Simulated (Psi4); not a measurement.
# CH3I (methyl iodide) at B3LYP/def2-TZVPD (core potential, sweep point 4)

What is the vertical ionisation energy of CH3I (methyl iodide) at B3LYP/def2-TZVPD (core potential, sweep point 4)? 

Program for the calculation: Psi4 1.11.

**Experimental background.**

The most precise values here come from optical frequency comb Fourier transform spectroscopy of the vapour in a multipass cell at 296 K. A fit to the ν₄ band, the degenerate asymmetric C–H stretch, places its origin at 3060.07846 ± 0.00003 cm⁻¹ [1]. The hot band ν₃+ν₄−ν₃ has its origin at 3062.04686 ± 0.00005 cm⁻¹ [1]; it starts from a molecule already excited in ν₃, the C–I stretch, and so is not a fundamental. The same fits give A = 5.144014 ± 0.000002 and B = 0.25033919 ± 0.00000003 cm⁻¹ for the v₄ = 1 state, and A = 5.147074 ± 0.000009 and B = 0.24852518 ± 0.00000002 cm⁻¹ for v₃ = v₄ = 1 [1]. These are constants of vibrationally excited states; for the ground state, a reference work gives B₀ = 0.250217 cm⁻¹ [3], and the 7501.31 MHz of another [2] is the same value in other units. The symmetric stretch ν₁ is centred at 2971 cm⁻¹ in the comb spectrum [1], against a compiled 2953.2 cm⁻¹ [3]; Fermi resonance with 2ν₅, and the way it is allowed for, may explain the difference. The other compiled fundamentals are ν₂ = 1250.8, ν₃ = 533.2, ν₅ = 1438.2 and ν₆ = 882.7 cm⁻¹, with ν₄ at 3060.3 cm⁻¹ [3].

The remaining values are taken from reference works and are not offered as fine tests. The C–H bond length is listed as 1.100 ± 0.01 Å, a dated value that is probably too long, and the C–I length as 2.140 ± 0.005 Å, both from spectroscopy [4]; another reference work gives 2.132 Å for C–I [5]. The dipole moment is given as 1.62 D [7] and, in an older value, as 1.59 D [6]. An older mean polarisability is 7.29 × 10⁻²⁴ cm³ [13]. The first ionisation energy is listed as 9.538 eV [3], and photoelectron values are 9.54 eV (vertical, e orbital) and 9.55 eV (adiabatic, to the ²E₃/₂ cation) [8]; the order of the last two is not significant at this precision. The A–X absorption continuum peaks at 38600 cm⁻¹ [3]. The C–I bond strength is 239 kJ/mol [11], or about 2.5 eV, while an old thermochemical value of 2.33 eV [3] appears too low. Relative to a static calculation without spin–orbit coupling, the C–H stretching fundamentals lie roughly 4 % below the harmonic wavenumbers, and spin–orbit coupling lowers both the first ionisation energy and the C–I dissociation energy by roughly 0.3 eV, the latter being lowered by a further 0.2 eV or so by zero-point motion. The gas-phase enthalpy of formation is 14.4 kJ/mol [10] and the proton affinity 691.7 kJ/mol [9]. The ¹²⁷I quadrupole coupling constant in the gas is −1934 MHz, and −1929 MHz in the deuterated species [12].

Sources

[1] "Line Positions and Intensities of the {\nu}$_4$ Band of Methyl Iodide Using Mid-Infrared Optical Frequency Comb Fourier Transform Spectroscopy" (2020, arXiv:2007.03718)
[2] a printed reference work, on rotational energy levels of symmetric rotor molecules
[3] a printed reference work, on electronic states and constants of methyl halide molecules
[4] a printed reference work, on bond lengths and angles of small carbon compounds
[5] a printed reference work, on hydrolysis kinetics and structure of acyl halides
[6] a printed reference work, on direct reactions of metals with organic halides
[7] a printed reference work, on permittivity and dipole moments of gases
[8] a printed reference work, on ionization energies of small gas-phase molecules
[9] a printed reference work, on gas-phase proton affinities of small molecules
[10] a printed reference work, on standard thermodynamic properties of chemical substances
[11] a printed reference work, on naming, properties and preparation of alkyl halides
[12] a printed reference work, on iodine nuclear quadrupole resonance frequencies and coupling constants
[13] a printed reference work, on dielectric and polar properties of organic molecules

This is context; the session makes no direct comparison.

## Step 1: The molecule

CH3I has 5 atoms, charge 0, and is taken as a singlet. As SMILES, `CI`. The shape is that of a PBE0-D4/def2-TZVP optimisation.

Bond lengths: C1–I2 2.129 Å, C1–H3 1.086 Å, C1–H4 1.086 Å, C1–H5 1.086 Å. Angles: I2–C1–H3 107.7°, I2–C1–H4 107.7°, I2–C1–H5 107.7°, H3–C1–H4 111.2°, H3–C1–H5 111.2°, H4–C1–H5 111.2°.

## Step 2: A single-point energy at B3LYP/def2-TZVPD (core potential, sweep point 4)

calc.dat

```
memory 1.6 GB

molecule {
  C     -0.044100    -0.162730     0.153180
  I      0.368060     1.358130    -1.278460
  H      0.760650    -0.889590     0.103440
  H     -0.088230     0.307420     1.130650
  H     -0.996380    -0.613220    -0.108810
  symmetry c1
}

set globals {
  basis                def2-TZVPD
  puream               true
  scf_type             pk
  dft_radial_points    99
  dft_spherical_points 590
}

energy("b3lyp")
print_variables()
```

Started as:

```console
psi4 calc.dat calc.out -n 1
```

calc.out:

```text
[...]
    !!!  WARNING: ECP capability is in beta. Please check occupations closely.  !!!
[...]
  Running in c1 symmetry.
[...]
  Nuclear repulsion =   61.822912910671484
[...]
  Multiplicity = 1
[...]
  Nalpha       = 17
  Nbeta        = 17
[...]
    Number of basis functions: 123
[...]
   @RKS iter   1:  -337.16949767252720   -1.85538e+00   8.86535e-03 DIIS/ADIIS
[...]
   @RKS iter   8:  -337.73386954962683   -8.86623e-08   3.62667e-07 DIIS
[...]
    Orbital Energies [Eh]
    ---------------------
    Doubly Occupied:
       1A    -10.218358     2A     -6.839193     3A     -4.863674
       4A     -4.851827     5A     -4.851827     6A     -1.911736
       7A     -1.907823     8A     -1.907823     9A     -1.897635
      10A     -1.897635    11A     -0.759346    12A     -0.646798
      13A     -0.445286    14A     -0.445283    15A     -0.361842
      16A     -0.259829    17A     -0.259828
[...]
  @RKS Final Energy:  -337.73386954962683
   => Energetics <=
    Nuclear Repulsion Energy =             61.8229129106714836
    One-Electron Energy =                -693.9335000046098685
    Two-Electron Energy =                 317.7556040615725692
    DFT Exchange-Correlation Energy =     -23.3788865172609626
    Empirical Dispersion Energy =           0.0000000000000000
    VV10 Nonlocal Energy =                  0.0000000000000000
    Total Energy =                       -337.7338695496268315
[...]
 Multipole Moments:
 ------------------------------------------------------------------------------------
     Multipole            Electronic (a.u.)      Nuclear  (a.u.)        Total (a.u.)
 ------------------------------------------------------------------------------------
 L = 1.  Multiply by 2.5417464519 to convert [e a0] to [Debye]
 Dipole X            :          4.3540012           -4.4814188           -0.1274176
 Dipole Y            :         16.0661727          -16.5362928           -0.4701201
 Dipole Z            :        -15.1236548           15.5662439            0.4425892
 Magnitude           :                                                    0.6581287
[...]
```

Wall time 21 s (1 thread of Intel Xeon at 2.70GHz, shared host); peak memory 0.78 GiB.

## Step 3: The doublet cation at the same level

job.inp

```
memory 1.6 GB

molecule system {
  1 2
  C     -0.044100    -0.162730     0.153180
  I      0.368060     1.358130    -1.278460
  H      0.760650    -0.889590     0.103440
  H     -0.088230     0.307420     1.130650
  H     -0.996380    -0.613220    -0.108810
  symmetry c1
}

set {
  reference uks
  puream true
  scf_type pk
  dft_radial_points 99
  dft_spherical_points 590
  maxiter 100
}

energy('b3lyp/def2-TZVPD')
```

Started as:

```console
psi4 -i job.inp -o job.out -n 1
```

job.out:

```text
[...]
    !!!  WARNING: ECP capability is in beta. Please check occupations closely.  !!!
[...]
  Running in c1 symmetry.
[...]
  Nuclear repulsion =   61.822912910671484
[...]
  Multiplicity = 2
[...]
  Nalpha       = 17
  Nbeta        = 16
[...]
    Number of basis functions: 123
[...]
   @UKS iter   1:  -337.03312530001961   -1.71900e+00   7.22934e-03 DIIS/ADIIS
[...]
   @UKS iter   9:  -337.37592050778215   -2.88410e-08   9.05700e-07 DIIS
[...]
   @S^2 Observed:                7.527422961E-01
[...]
    Orbital Energies [Eh]
    ---------------------
    Alpha Occupied:
       1A    -10.447778     2A     -7.154632     3A     -5.180952
       4A     -5.171767     5A     -5.160241     6A     -2.229477
       7A     -2.228311     8A     -2.218426     9A     -2.211403
      10A     -2.209820    11A     -1.028803    12A     -0.907439
      13A     -0.674959    14A     -0.665437    15A     -0.619416
      16A     -0.569363    17A     -0.531871
    Alpha Virtual:
      18A     -0.279532    19A     -0.171350    20A     -0.127776
      21A     -0.126071    22A     -0.114925    23A     -0.112962
      24A     -0.109562    25A     -0.095848    26A     -0.084854
[...]
  @UKS Final Energy:  -337.37592050778215
   => Energetics <=
    Nuclear Repulsion Energy =             61.8229129106714836
    One-Electron Energy =                -684.2903211696275321
    Two-Electron Energy =                 308.2380350864787033
    DFT Exchange-Correlation Energy =     -23.1465473353047919
    Empirical Dispersion Energy =           0.0000000000000000
    VV10 Nonlocal Energy =                  0.0000000000000000
    Total Energy =                       -337.3759205077821548
[...]
 Multipole Moments:
 ------------------------------------------------------------------------------------
     Multipole            Electronic (a.u.)      Nuclear  (a.u.)        Total (a.u.)
 ------------------------------------------------------------------------------------
 L = 1.  Multiply by 2.5417464519 to convert [e a0] to [Debye]
 Dipole X            :          4.2872696           -4.4814188           -0.1941492
 Dipole Y            :         15.7775496          -16.5362928           -0.7587432
 Dipole Z            :        -14.8500871           15.5662439            0.7161568
 Magnitude           :                                                    1.0612567
[...]
```

Run time: 30 s. Hardware: 1 thread of Intel Xeon at 2.70GHz, shared host; peak memory 0.78 GiB.

## Step 4: Summary of results

At B3LYP/def2-TZVPD (core potential, sweep point 4):

```
                                          quantity          value
                        singlet CH3I: total energy  -337.73387 Eh
                       singlet CH3I: dipole moment         1.67 D
                         singlet CH3I: HOMO energy       -7.07 eV
                         singlet CH3I: LUMO energy       -1.20 eV
                       singlet CH3I: HOMO–LUMO gap        5.87 eV
                      doublet cation: total energy  -337.37592 Eh
doublet cation: HOMO energy (highest over α and β)      -14.18 eV
 doublet cation: LUMO energy (lowest over α and β)      -12.44 eV
                              doublet cation: ⟨S²⟩          0.753
vertical ionisation energy (to the doublet cation)       9.740 eV
```

In words: Removing an electron at fixed nuclei costs 9.74 eV (940 kJ/mol). The negative HOMO energy of the first species, 7.07 eV, lies 2.67 eV below that difference.
